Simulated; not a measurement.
**SbPd: from the listed structure to its properties**

Aim: for SbPd, find the equilibrium cell, see whether it has a gap, which orbitals make up the states near it and how charge is shared and compare with the cell as listed.

The COD entry's cell or inner coordinates are ideal or old and differ from later refinements, so a difference from it is no clean test against experiment.

Method: DFT PBE, scalar-relativistic, plane waves, PAW.

**Measured values to compare with.**

A printed reference work, data compilation reports, for a bulk crystal of SbPd: lattice constant a 4.078 Å; lattice constant c 5.593 Å.

The runs below are set against these values where they give the same quantity.

**1. Starting point**

The structure is hexagonal, space group P6_3/mmc (No. 194). Conventional cell: a = 4.070 Å, b = 4.070 Å, c = 5.582 Å, α = 90.00°, β = 90.00°, γ = 120.00°. Around Sb (site symmetry -6m2) lie 6 Pd at 2.73 Å. Pd (site symmetry -3m) is surrounded by 6 Sb at 2.73 Å and 2 Pd at 2.79 Å.

As a file:

```cif
data_structure
_symmetry_space_group_name_H-M 'P 1'
_symmetry_Int_Tables_number 1
_cell_length_a 4.0700
_cell_length_b 4.0700
_cell_length_c 5.5820
_cell_angle_alpha 90.000
_cell_angle_beta 90.000
_cell_angle_gamma 120.000
_cell_volume 80.08
loop_
_atom_site_label
_atom_site_type_symbol
_atom_site_fract_x
_atom_site_fract_y
_atom_site_fract_z
_atom_site_occupancy
Sb1 Sb 0.33333 0.66667 0.25000 1
Sb2 Sb 0.66667 0.33333 0.75000 1
Pd1 Pd 0.00000 0.00000 0.00000 1
Pd2 Pd 0.00000 0.00000 0.50000 1
```

The structure comes from the Crystallography Open Database.

**2. A first look at the start**

Input file input.yaml:

```yaml
crystal:
  lattice:
    - [4.0699985306, 0.0, 0.0]
    - [-2.0349992653, 3.5247221209, 0.0]
    - [0.0, 0.0, 5.582]
  atoms:
    - { symbol: Sb, position: [0.3333333333, 0.6666666667, 0.25] }
    - { symbol: Sb, position: [0.6666666667, 0.3333333333, 0.75] }
    - { symbol: Pd, position: [0.0, 0.0, 0.0] }
    - { symbol: Pd, position: [0.0, 0.0, 0.5] }
basis:
  ecutwfc: 420
kpoints:
  mp_grid: { grid: [6, 6, 4] }
hamiltonian:
  xc: pbe
scf:
  occupations: { method: gaussian, width: 0.1 }
output:
  forces: true
  stress: true
  eigenvalues: true
```

Command:

```console
> dft run input.yaml --threads 1 --pin off --max-ram 2560MiB --backend cpu --events-out ev --progress --plain --runs-dir out
```

Log, shortened:

```text
[...]
SCF converged after 6 iterations
Free energy (F): -26916.307040 eV
[...]
E sigma→0 (E₀):  -26916.303864 eV
Entropy (-TS):   -0.006353 eV (-1.588 meV/atom)
Fermi energy:    15.500612 eV
[...]
--- Forces (eV/Å), atoms counted from 1 ---
  atom   1  Sb    -0.00000000     0.00000000     0.00000000
  atom   2  Sb     0.00000000     0.00000000     0.00000000
  atom   3  Pd     0.00000000    -0.00000000     0.00000000
  atom   4  Pd     0.00000000    -0.00000000     0.00000000
[...]
--- Stress (GPa, compression-positive) ---
        6.165858       0.000000       0.000000
       -0.000000       6.165858       0.000000
        0.000000       0.000000       6.878341
  P = ⅓ Tr σ = 6.4034 GPa (64.034 kbar)
--- Band table (eV; the first three rows and the last of 21) ---
[...]
```

Run time: 8.2 s. Hardware: 1 thread of Intel Xeon at 2.50GHz (Skylake/Cascade Lake), shared host; peak memory 0.39 GiB.

From the probe: pressure 6.4 GPa, largest force 0.00 eV/Å, gap on this mesh none (metal). The gap decides the next run's mesh: 12×12×8 points.

**3. The relaxation**

input.yaml, as its differences from that of step 2:

```diff
@@ -13,3 +13,3 @@
 kpoints:
-  mp_grid: { grid: [6, 6, 4] }
+  mp_grid: { grid: [12, 12, 8] }
 hamiltonian:
@@ -22 +22,6 @@
   eigenvalues: true
+relax:
+  adjacent_minimum: "off"
+  f_tol: 0.005
+  max_steps: 80
+  cell: { stress_tol: 0.05 }
```

Command:

```console
> dft run input.yaml --threads 1 --pin off --max-ram 2560MiB --backend cpu --events-out ev --progress --plain --runs-dir out
```

Log:

```text
Warning: RAYON_NUM_THREADS=1 ignored (pool sized by the plan → 1); use --threads N
Engine: dft, x86_64-unknown-linux-gnu
Pseudopotentials: kind: paw
Pseudopotential: Sb, paw, valence charge 15, recommended cutoff 420 eV (normal), Sb.paw
Pseudopotential: Pd, paw, valence charge 18, recommended cutoff 420 eV (normal), Pd.paw
Functional definition: PBE
  parameter kappa = 0.804
  parameter beta = 0.06672455060314922
  exchange = pbe_x(kappa = kappa, mu = beta*pi^2/3)
  correlation = pbe_c(beta = beta)
Crystal: 4 atoms, lattice volume = 80.077 Å³
Basis set: ecut = 420 eV, 1579 PW (Γ), exchange–correlation on 60×60×80 points (8 copies of the dense FFT grid, shifted against one another)
Bands: 40, of which v1, the nominal top of the filled ones, is band 33 counted from 1 (32 counted from 0)
Symmetry: 24 space group operations
Space group: P63/mmc (ITA 194), of the structure as read, at distance tolerance 4.3e-5 Å
k-points: 95 of 1152
Non-local potential: Sb, projectors of the file, l = 0: 2, l = 1: 2, l = 2: 2, l = 3: 2
Non-local potential: Pd, projectors of the file, l = 0: 2, l = 1: 2, l = 2: 2, l = 3: 1
PAW form: soft (Blöchl's): semilocal exchange-correlation on the pseudo side does not see the compensation charge
PAW one-centre angular grid: Sb, 590 points (default); XC on 64 Gauss nodes
PAW one-centre angular grid: Pd, 590 points (default); XC on 64 Gauss nodes
Initial density: superposition of atomic densities (neutral atoms: chi_scale 0, normalization atom), corrected by the library's trained network
Initial wavefunctions: pseudopotential atomic-orbital guess
Functional: x = pbe(κ = 0.804, μ = 0.2195149727645171), c = pbe(β = 0.06672455060314922)
SCF iter   1: F=—  HF=-26916.297055 eV  |F-HF|=—  |Δ(HF+E_count)|=         —  Δρ=2.27e-3  dr2=2.29e-3  ethr=1.77e-3  ⟨swp⟩=6.7  Hψ=15453  notcnv=0  defer=14
preconditioner: auto → LDOS  [metal: Δε(μ)=0.035 eV  Ē_g=18.623 eV  σ=0.100 eV  W_gap=0.20  n_scr=22 (ndim 8)  ℏωp=29.3 eV  f_vac=0.011  D(μ)=1.59/eV (n_scr^D=8)  β→1.0]
SCF iter   2: F=—  HF=-26916.298414 eV  |F-HF|=—  |Δ(HF+E_count)|=   1.36e-3  Δρ=1.39e-3  dr2=1.35e-3  ethr=3.47e-6  ⟨swp⟩=2.2  Hψ=7479  notcnv=0  defer=27
SCF iter   3: F=—  HF=-26916.298072 eV  |F-HF|=—  |Δ(HF+E_count)|=   3.42e-4  Δρ=2.94e-4  dr2=6.41e-5  ethr=2.05e-6  ⟨swp⟩=2.1  Hψ=6517  notcnv=0  defer=27
SCF iter   4: F=—  HF=-26916.298088 eV  |F-HF|=—  |Δ(HF+E_count)|=   1.64e-5  Δρ=3.83e-5  dr2=7.48e-7  ethr=9.72e-8  ⟨swp⟩=2.0  Hψ=4757  notcnv=0  defer=27
iter 5 did not close the SCF: its close was put off for the readings that it lacked (scf_convergence_deferred on its scf_iter line)
SCF iter   5: F=-26916.298089 eV  HF=-26916.298089 eV  |F-HF|=3.46e-8  |Δ(HF+E_count)|=   2.45e-7  Δρ=8.75e-6  dr2=4.56e-8  ethr=1.13e-9  ⟨swp⟩=2.0  Hψ=5977  notcnv=0  defer=27
SCF iter   6: F=-26916.298089 eV  HF=-26916.298089 eV  |F-HF|=7.93e-10  |Δ(HF+E_count)|=   7.29e-9  Δρ=1.44e-6  dr2=8.53e-10  ethr=6.91e-11  ⟨swp⟩=6.2  Hψ=16373  notcnv=0
SCF 1 converged in 6 iterations: F = -26916.298089 eV  dr2 = 8.53e-10
relax step   1: F+E_penalty+E_count = -26916.29808863 eV  Δ(F+E_penalty+E_count) = +0.000e0 eV  max|allowed force component| = 5.782e-18 eV/Å  Δτ_max = 0.0000 Å  P = +6.504 GPa  Ω = 80.077 Å³  (6 SCF iters, dr2 threshold 1.00e-7 eV, accepted)
Crystal: 4 atoms, lattice volume = 90.206 Å³
Basis set: ecut = 420 eV, 1753 PW (Γ), exchange–correlation on 60×60×80 points (8 copies of the dense FFT grid, shifted against one another)
Initial density: handed on by an earlier stage of this run
Initial wavefunctions: those handed on with the density
iter 1 solved again at ethr=7.19e-4 eV; its pass at ethr=3.10e-3 eV (dr2=4.75e-1 eV) is discarded
SCF iter   1: F=—  HF=-26916.360601 eV  |F-HF|=—  |Δ(HF+E_count)|=         —  Δρ=1.72e-2  dr2=4.72e-1  ethr=7.19e-4  ⟨swp⟩=1.2  Hψ=20723  notcnv=0
preconditioner: auto → LDOS  [metal: Δε(μ)=0.017 eV  Ē_g=7.966 eV  σ=0.100 eV  W_gap=0.09  n_scr=22 (ndim 8)  ℏωp=21.4 eV  f_vac=0.025  D(μ)=1.72/eV (n_scr^D=8)  β→1.0]
SCF iter   2: F=—  HF=-26916.309772 eV  |F-HF|=—  |Δ(HF+E_count)|=   5.08e-2  Δρ=1.46e-2  dr2=2.04e-1  ethr=7.15e-4  ⟨swp⟩=2.1  Hψ=5681  notcnv=0
SCF iter   3: F=—  HF=-26916.275916 eV  |F-HF|=—  |Δ(HF+E_count)|=   3.39e-2  Δρ=3.16e-3  dr2=1.09e-2  ethr=3.09e-4  ⟨swp⟩=2.0  Hψ=6103  notcnv=0  defer=193
SCF iter   4: F=—  HF=-26916.273942 eV  |F-HF|=—  |Δ(HF+E_count)|=   1.97e-3  Δρ=3.98e-4  dr2=1.92e-4  ethr=1.65e-5  ⟨swp⟩=2.0  Hψ=4552  notcnv=0  defer=193
SCF iter   5: F=—  HF=-26916.273925 eV  |F-HF|=—  |Δ(HF+E_count)|=   1.69e-5  Δρ=5.84e-5  dr2=2.40e-6  ethr=2.91e-7  ⟨swp⟩=2.0  Hψ=4992  notcnv=0  defer=193
SCF iter   6: F=-26916.273925 eV  HF=-26916.273925 eV  |F-HF|=5.30e-8  |Δ(HF+E_count)|=   3.26e-7  Δρ=9.20e-6  dr2=9.04e-8  ethr=6.06e-10  ⟨swp⟩=9.3  Hψ=17490  notcnv=0
SCF 2 converged in 6 iterations: F = -26916.273925 eV  dr2 = 9.04e-8
relax step   2: F+E_penalty+E_count = -26916.27392525 eV  Δ(F+E_penalty+E_count) = +2.416e-2 eV  max|allowed force component| = 5.551e-17 eV/Å  Δτ_max = 0.0000 Å  P = -5.675 GPa  Ω = 90.206 Å³  energy of the carried Pulay correction = -4.005e-3 eV  (6 SCF iters, dr2 threshold 4.00e-7 eV, rejected (line search))
Crystal: 4 atoms, lattice volume = 85.044 Å³
Basis set: ecut = 420 eV, 1645 PW (Γ), exchange–correlation on 60×60×80 points (8 copies of the dense FFT grid, shifted against one another)
iter 1 solved again at ethr=1.57e-4 eV; its pass at ethr=3.10e-3 eV (dr2=1.04e-1 eV) is discarded
SCF iter   1: F=—  HF=-26916.400516 eV  |F-HF|=—  |Δ(HF+E_count)|=         —  Δρ=8.49e-3  dr2=1.05e-1  ethr=1.57e-4  ⟨swp⟩=1.1  Hψ=17594  notcnv=0
preconditioner: auto → LDOS  [metal: Δε(μ)=0.024 eV  Ē_g=8.139 eV  σ=0.100 eV  W_gap=0.13  n_scr=22 (ndim 8)  ℏωp=22.1 eV  f_vac=0.012  D(μ)=2.01/eV (n_scr^D=20)  β→1.0]
SCF iter   2: F=—  HF=-26916.385793 eV  |F-HF|=—  |Δ(HF+E_count)|=   1.47e-2  Δρ=5.15e-3  dr2=2.02e-2  ethr=1.57e-4  ⟨swp⟩=2.0  Hψ=5599  notcnv=0
SCF iter   3: F=—  HF=-26916.382027 eV  |F-HF|=—  |Δ(HF+E_count)|=   3.77e-3  Δρ=1.46e-3  dr2=1.76e-3  ethr=3.05e-5  ⟨swp⟩=2.1  Hψ=6809  notcnv=0
SCF iter   4: F=—  HF=-26916.381642 eV  |F-HF|=—  |Δ(HF+E_count)|=   3.85e-4  Δρ=1.96e-4  dr2=3.64e-5  ethr=2.67e-6  ⟨swp⟩=2.0  Hψ=5002  notcnv=0
SCF iter   5: F=—  HF=-26916.381645 eV  |F-HF|=—  |Δ(HF+E_count)|=   2.78e-6  Δρ=2.62e-5  dr2=3.00e-7  ethr=5.52e-8  ⟨swp⟩=2.0  Hψ=4989  notcnv=0
SCF iter   6: F=—  HF=-26916.381643 eV  |F-HF|=—  |Δ(HF+E_count)|=   2.27e-6  Δρ=4.14e-6  dr2=1.52e-8  ethr=4.55e-10  ⟨swp⟩=2.1  Hψ=6219  notcnv=0
SCF iter   7: F=—  HF=-26916.381643 eV  |F-HF|=—  |Δ(HF+E_count)|=   7.93e-9  Δρ=9.11e-7  dr2=5.14e-10  ethr=2.31e-11  ⟨swp⟩=2.1  Hψ=5245  notcnv=0
SCF iter   8: F=-26916.381643 eV  HF=-26916.381643 eV  |F-HF|=7.28e-12  |Δ(HF+E_count)|=  1.96e-10  Δρ=1.05e-7  dr2=4.14e-12  ethr=1.00e-12  ⟨swp⟩=6.2  Hψ=14723  notcnv=0
SCF 3 converged in 8 iterations: F = -26916.381643 eV  dr2 = 4.14e-12
relax step   3: F+E_penalty+E_count = -26916.38164259 eV  Δ(F+E_penalty+E_count) = -8.355e-2 eV  max|allowed force component| = 5.782e-18 eV/Å  Δτ_max = 0.0000 Å  P = -0.561 GPa  Ω = 85.044 Å³  energy of the carried Pulay correction = -2.023e-3 eV  (8 SCF iters, accepted)
Crystal: 4 atoms, lattice volume = 84.588 Å³
Basis set: ecut = 420 eV, 1639 PW (Γ), exchange–correlation on 60×60×80 points (8 copies of the dense FFT grid, shifted against one another)
iter 1 solved again at ethr=1.19e-6 eV; its pass at ethr=3.10e-3 eV (dr2=7.85e-4 eV) is discarded
SCF iter   1: F=—  HF=-26916.382794 eV  |F-HF|=—  |Δ(HF+E_count)|=         —  Δρ=7.78e-4  dr2=8.73e-4  ethr=1.19e-6  ⟨swp⟩=2.1  Hψ=16585  notcnv=0
preconditioner: auto → LDOS  [metal: Δε(μ)=0.018 eV  Ē_g=8.232 eV  σ=0.100 eV  W_gap=0.10  n_scr=22 (ndim 8)  ℏωp=22.1 eV  f_vac=0.014  D(μ)=1.85/eV (n_scr^D=8)  β→1.0]
SCF iter   2: F=—  HF=-26916.382685 eV  |F-HF|=—  |Δ(HF+E_count)|=   1.10e-4  Δρ=5.49e-4  dr2=2.42e-4  ethr=1.19e-6  ⟨swp⟩=2.0  Hψ=5011  notcnv=0
SCF iter   3: F=—  HF=-26916.382651 eV  |F-HF|=—  |Δ(HF+E_count)|=   3.34e-5  Δρ=1.37e-4  dr2=1.63e-5  ethr=3.66e-7  ⟨swp⟩=2.0  Hψ=6713  notcnv=0
SCF iter   4: F=-26916.382648 eV  HF=-26916.382648 eV  |F-HF|=2.37e-7  |Δ(HF+E_count)|=   3.42e-6  Δρ=1.73e-5  dr2=2.89e-7  ethr=6.06e-10  ⟨swp⟩=4.7  Hψ=17265  notcnv=0
SCF 4 converged in 4 iterations: F = -26916.382648 eV  dr2 = 2.89e-7
relax step   4: F+E_penalty+E_count = -26916.38264772 eV  Δ(F+E_penalty+E_count) = -1.005e-3 eV  max|allowed force component| = 4.279e-17 eV/Å  Δτ_max = 0.0000 Å  P = -0.012 GPa  Ω = 84.588 Å³  energy of the carried Pulay correction = -1.842e-3 eV  (4 SCF iters, dr2 threshold 4.00e-7 eV, accepted)
Initial wavefunctions: pseudopotential atomic-orbital guess (no wavefunctions were taken with the density)
iter 1 solved again at ethr=1.00e-7 eV; its pass at ethr=3.10e-3 eV (dr2=6.63e-5 eV) is discarded
SCF iter   1: F=—  HF=-26916.383809 eV  |F-HF|=—  |Δ(HF+E_count)|=         —  Δρ=2.49e-4  dr2=2.38e-6  ethr=1.00e-7  ⟨swp⟩=3.3  Hψ=24566  notcnv=0
preconditioner: auto → LDOS  [metal: Δε(μ)=0.016 eV  Ē_g=8.238 eV  σ=0.100 eV  W_gap=0.09  n_scr=22 (ndim 8)  ℏωp=22.1 eV  f_vac=0.014  D(μ)=1.84/eV (n_scr^D=8)  β→1.0]
SCF iter   2: F=—  HF=-26916.384142 eV  |F-HF|=—  |Δ(HF+E_count)|=   3.33e-4  Δρ=4.57e-5  dr2=1.44e-6  ethr=3.61e-9  ⟨swp⟩=2.0  Hψ=6934  notcnv=0
SCF iter   3: F=—  HF=-26916.384141 eV  |F-HF|=—  |Δ(HF+E_count)|=   6.03e-7  Δρ=1.76e-5  dr2=2.02e-7  ethr=2.18e-9  ⟨swp⟩=2.1  Hψ=6889  notcnv=0
SCF iter   4: F=—  HF=-26916.384141 eV  |F-HF|=—  |Δ(HF+E_count)|=   2.28e-7  Δρ=4.42e-6  dr2=1.33e-8  ethr=3.06e-10  ⟨swp⟩=2.3  Hψ=5363  notcnv=0
SCF iter   5: F=—  HF=-26916.384141 eV  |F-HF|=—  |Δ(HF+E_count)|=   1.20e-8  Δρ=5.05e-7  dr2=1.50e-10  ethr=2.01e-11  ⟨swp⟩=2.0  Hψ=4882  notcnv=0
SCF iter   6: F=-26916.384141 eV  HF=-26916.384141 eV  |F-HF|=1.09e-11  |Δ(HF+E_count)|=  1.64e-10  Δρ=4.70e-8  dr2=1.09e-12  ethr=1.00e-12  ⟨swp⟩=5.1  Hψ=14255  notcnv=0
SCF 5 converged in 6 iterations: F = -26916.384141 eV  dr2 = 1.09e-12
relax step   5: F+E_penalty+E_count = -26916.38414115 eV  Δ(F+E_penalty+E_count) = -1.493e-3 eV  max|allowed force component| = 3.701e-17 eV/Å  Δτ_max = 0.0000 Å  P = -0.035 GPa  Ω = 84.588 Å³  stress off target by 3.50e-2 GPa  SCF on the basis re-selected at this cell (its energy is not comparable with the rows above)  (6 SCF iters)
basis re-selected at this cell: Δ(F+E_penalty+E_count) = -1.493e-3 eV, ΔP = -0.023 GPa vs the last step (what re-selecting the basis moved, of the pressure what is left beyond the Pulay correction that the steps carried, after the strain that the cell walked since its last selection, with what the two solves' SCF thresholds leave and, on support functions, any second-order correction that the steps lacked; it is no measure of the basis error at this ecutwfc). This SCF's stress stands 3.50e-2 GPa from its target on what of the cell is left free (relax.cell.stress_tol is 5.00e-2 GPa) and its largest allowed force component is 3.70e-17 eV/Å (relax.f_tol is 5.00e-3 eV/Å): within both
SCF converged after 6 iterations
Free energy (F): -26916.384141 eV
Harris-Foulkes:  -26916.384141 eV  (|F-HF|=1.09e-11)
Internal energy: -26916.374948 eV  (E = F + TS)
E sigma→0 (E₀):  -26916.379545 eV
Entropy (-TS):   -0.009193 eV (-2.298 meV/atom)
Fermi energy:    14.384717 eV
--- Per-component energies (eV) ---
  E_band       = -702.750735
  E_kinetic    = 1443.969411
  E_local      = -7504.275751  (includes V_loc(G=0)·N_el)
  E_nonlocal   = 1160.515789
  E_hartree    = 3233.831393
  E_xc         = -615.237967
  E_vxc        = -617.255253  (∫ρ·V_xc dr)
  E_paw        = -16654.490613  (= ΣΔE_a)
  E_vpaw       = -1653.368070  (= ΣTr[D̂ρ^β])
  E_aug_tail   = 0.000389  (compensation charges beyond the density's cutoff)
  E_ewald      = -7980.687600
  E_smearing   = -0.009193  (= −TS)
  E_closure    = 0.000000  (closes the sum)
  Σ components = -26916.384141   (vs F -26916.384141, Δ=0.00e0)
--- Forces (eV/Å), atoms counted from 1 ---
  atom   1  Sb    -0.00000000     0.00000000     0.00000000
  atom   2  Sb    -0.00000000    -0.00000000    -0.00000000
  atom   3  Pd    -0.00000000    -0.00000000     0.00000000
  atom   4  Pd    -0.00000000    -0.00000000     0.00000000
  max |Σ_I F_I| component: 1.85e-17 eV/Å
--- Stress (GPa, compression-positive) ---
       -0.035028       0.000000       0.000000
        0.000000      -0.035028      -0.000000
        0.000000      -0.000000      -0.034194
  P = ⅓ Tr σ = -0.0348 GPa (-0.348 kbar)
--- Band table (eV; the first three rows and the last of 95) ---
  k-point 0: bands = ["-70.3453", "-70.3334", "-36.1496", "-36.1052", "-36.1052", "-36.0902", "-36.0902", "-35.9931", "-14.8699", "-14.8699", "-14.8543", "-14.8520", "-14.8489", "-14.8489", "-14.8454", "-14.8454", "-14.8430", "-14.8430", "2.6298", "5.7302", "8.5686", "9.4555", "9.4555", "9.9353", "10.7560", "10.7560", "11.2124", "11.2124", "12.1679", "12.1679", "14.2616", "14.9599", "14.9599", "16.9082", "17.3845", "17.3845", "17.5545", "19.4507", "20.3502", "20.3502"]
  k-point 1: bands = ["-70.3448", "-70.3339", "-36.1436", "-36.1046", "-36.1046", "-36.0908", "-36.0908", "-35.9991", "-14.8691", "-14.8691", "-14.8542", "-14.8521", "-14.8497", "-14.8497", "-14.8453", "-14.8453", "-14.8431", "-14.8431", "2.6991", "5.4579", "8.8931", "9.5072", "9.5072", "10.0044", "10.7933", "10.7933", "11.1291", "11.1291", "12.0599", "12.0599", "14.1064", "15.1356", "15.1356", "16.4669", "17.3427", "17.3427", "17.7395", "19.7611", "20.3572", "20.3572"]
  k-point 2: bands = ["-70.3436", "-70.3351", "-36.1268", "-36.1030", "-36.1030", "-36.0924", "-36.0924", "-36.0162", "-14.8668", "-14.8668", "-14.8539", "-14.8523", "-14.8520", "-14.8520", "-14.8450", "-14.8450", "-14.8434", "-14.8434", "2.9052", "4.8805", "9.5904", "9.6592", "9.6592", "10.1933", "10.8955", "10.8955", "10.9021", "10.9021", "11.8174", "11.8174", "13.7735", "15.5536", "15.5655", "15.5655", "17.2078", "17.2078", "18.2246", "20.2566", "20.4007", "20.4007"]
  k-point 94: bands = ["-70.3393", "-70.3393", "-36.0992", "-36.0992", "-36.0989", "-36.0989", "-36.0714", "-36.0714", "-14.8637", "-14.8637", "-14.8579", "-14.8579", "-14.8434", "-14.8434", "-14.8426", "-14.8426", "-14.8424", "-14.8424", "4.9026", "4.9026", "9.3162", "9.3162", "10.0913", "10.0913", "10.4295", "10.4295", "11.3929", "11.3929", "11.4355", "11.4355", "12.2807", "12.2807", "12.7268", "12.7268", "18.0029", "18.0029", "20.6706", "20.6706", "21.2534", "21.2534"]
--- Relaxed structure (4 steps of the walk, 3 accepted, 1 SCFs on fresh bases) ---
  F+E_penalty+E_count = -26916.38414115 eV   max|allowed force component| = 3.701e-17 eV/Å   (the final SCF, on the basis selected at the relaxed cell)
  cell:  # Å, volume = 84.5876 Å³
    - [4.145222479624519, 0.0, 0.0]
    - [-2.0726112398122596, 3.5898679716931565, 0.0]
    - [0.0, 0.0, 5.684342805850465]
  atoms:
    - { symbol: Sb, position: [0.3333333333333333, 0.6666666666666667, 0.25000000000000006] }
    - { symbol: Sb, position: [0.6666666666666667, 0.3333333333333333, 0.75] }
    - { symbol: Pd, position: [9.96368812163931e-35, 7.320989032403585e-35, -2.875208922111603e-36] }
    - { symbol: Pd, position: [9.988334039940137e-35, 7.320989032403585e-35, 0.5000000000000001] }
```

Wall time 2.8 min (1 thread of Intel Xeon at 2.50GHz (Skylake/Cascade Lake), shared host); peak memory 0.55 GiB.

Step by step:

```
step  energy from step 1 (eV/cell)  largest force component (eV/Å)  pressure (GPa)  volume (Å³)
   1                        0.0000                          0.0000            6.50        80.08
   2                        0.0242                          0.0000           -5.67        90.21
   3                       -0.0836                          0.0000           -0.56        85.04
   4                       -0.0846                          0.0000           -0.01        84.59
   5                       -0.0861                          0.0000           -0.03        84.59
```

Step 1 is the start. Step 5 repeats the geometry before it on a plane-wave basis chosen anew for that cell, so its energy need not be comparable with the rows above. Step 2 was tried and not accepted.

|  | before | after | change |
| --- | --- | --- | --- |
| a (Å) | 4.070 | 4.145 | +1.8 % |
| b (Å) | 4.070 | 4.145 | +1.8 % |
| c (Å) | 5.582 | 5.684 | +1.8 % |
| volume (Å³/atom) | 20.02 | 21.15 | +5.6 % |
| shortest distance (Å) | 2.733 | 2.783 | +1.8 % |
| space group (0.01 Å) | P6_3/mmc | P6_3/mmc | same |

The run keeps the 24 symmetry operations of the start, so it could not have lowered the symmetry.

**4. Changed: chi_scale 0.1**

Input file input.yaml:

```yaml
crystal:
  lattice:
    - [4.1452224796, 0.0, 0.0]
    - [-2.0726112398, 3.5898679717, 0.0]
    - [0.0, 0.0, 5.6843428059]
  atoms:
    - { symbol: Sb, position: [0.3333333333, 0.6666666667, 0.25] }
    - { symbol: Sb, position: [0.6666666667, 0.3333333333, 0.75] }
    - { symbol: Pd, position: [0.0, 0.0, 0.0] }
    - { symbol: Pd, position: [0.0, 0.0, 0.5] }
basis:
  ecutwfc: 420
kpoints:
  mp_grid: { grid: [12, 12, 8] }
hamiltonian:
  xc: pbe
scf:
  occupations: { method: gaussian, width: 0.1 }
  initial_density: { chi_scale: 0.1 }
output:
  forces: true
  eigenvalues: true
  stress: true
```

Command:

```console
> dft run input.yaml --threads 1 --pin off --max-ram 2560MiB --backend cpu --events-out ev --progress --plain --runs-dir out
```

Log, shortened:

```text
Warning: RAYON_NUM_THREADS=1 ignored (pool sized by the plan → 1); use --threads N
[...]
[... 4 set-up lines as earlier in the session ...]
[...]
Crystal: 4 atoms, lattice volume = 84.588 Å³
Basis set: ecut = 420 eV, 1639 PW (Γ), exchange–correlation on 60×60×80 points (8 copies of the dense FFT grid, shifted against one another)
Bands: 40, of which v1, the nominal top of the filled ones, is band 33 counted from 1 (32 counted from 0)
[... 1 set-up line as earlier in the session ...]
Space group: P63/mmc (ITA 194), of the structure as read, at distance tolerance 4.4e-5 Å
k-points: 95 of 1152
[...]
SCF iter   1: F=—  HF=-26921.781417 eV  |F-HF|=—  |Δ(HF+E_count)|=         —  Δρ=1.63e-1  dr2=3.29e1  ethr=3.10e-3  ⟨swp⟩=6.8  Hψ=15301  notcnv=0  defer=4
[...]
SCF iter  10: F=-26916.384141 eV  HF=-26916.384141 eV  |F-HF|=2.98e-10  |Δ(HF+E_count)|=   1.64e-8  Δρ=2.78e-6  dr2=4.57e-9  ethr=1.52e-10  ⟨swp⟩=10.7  Hψ=15846  notcnv=0
[...]
SCF converged after 10 iterations
Free energy (F): -26916.384141 eV
[...]
E sigma→0 (E₀):  -26916.379545 eV
Entropy (-TS):   -0.009193 eV (-2.298 meV/atom)
Fermi energy:    14.384717 eV
[...]
--- Forces (eV/Å), atoms counted from 1 ---
  atom   1  Sb    -0.00000000     0.00000000    -0.00000000
  atom   2  Sb    -0.00000000    -0.00000000     0.00000000
  atom   3  Pd    -0.00000000     0.00000000     0.00000000
  atom   4  Pd    -0.00000000     0.00000000    -0.00000000
[...]
--- Stress (GPa, compression-positive) ---
       -0.035046       0.000000       0.000000
        0.000000      -0.035046       0.000000
        0.000000       0.000000      -0.034246
  P = ⅓ Tr σ = -0.0348 GPa (-0.348 kbar)
--- Band table (eV; the first three rows and the last of 95) ---
[...]
```

Wall time 40 s (1 thread of Intel Xeon at 2.50GHz (Skylake/Cascade Lake), shared host); peak memory 0.51 GiB.

```csv
run,ending,energy change,pressure (GPa),gap (eV),force (eV/Å),cycles,time
step 3,converged,0,0.0,0.00,0.00,-,2.8 min
variant,converged,0.0 meV/atom,0.0,0.00,0.00,10,40 s
```

The changed start doesn't alter the result here (within 0.5 meV/atom).

(Part 1 of 2 ends here.)
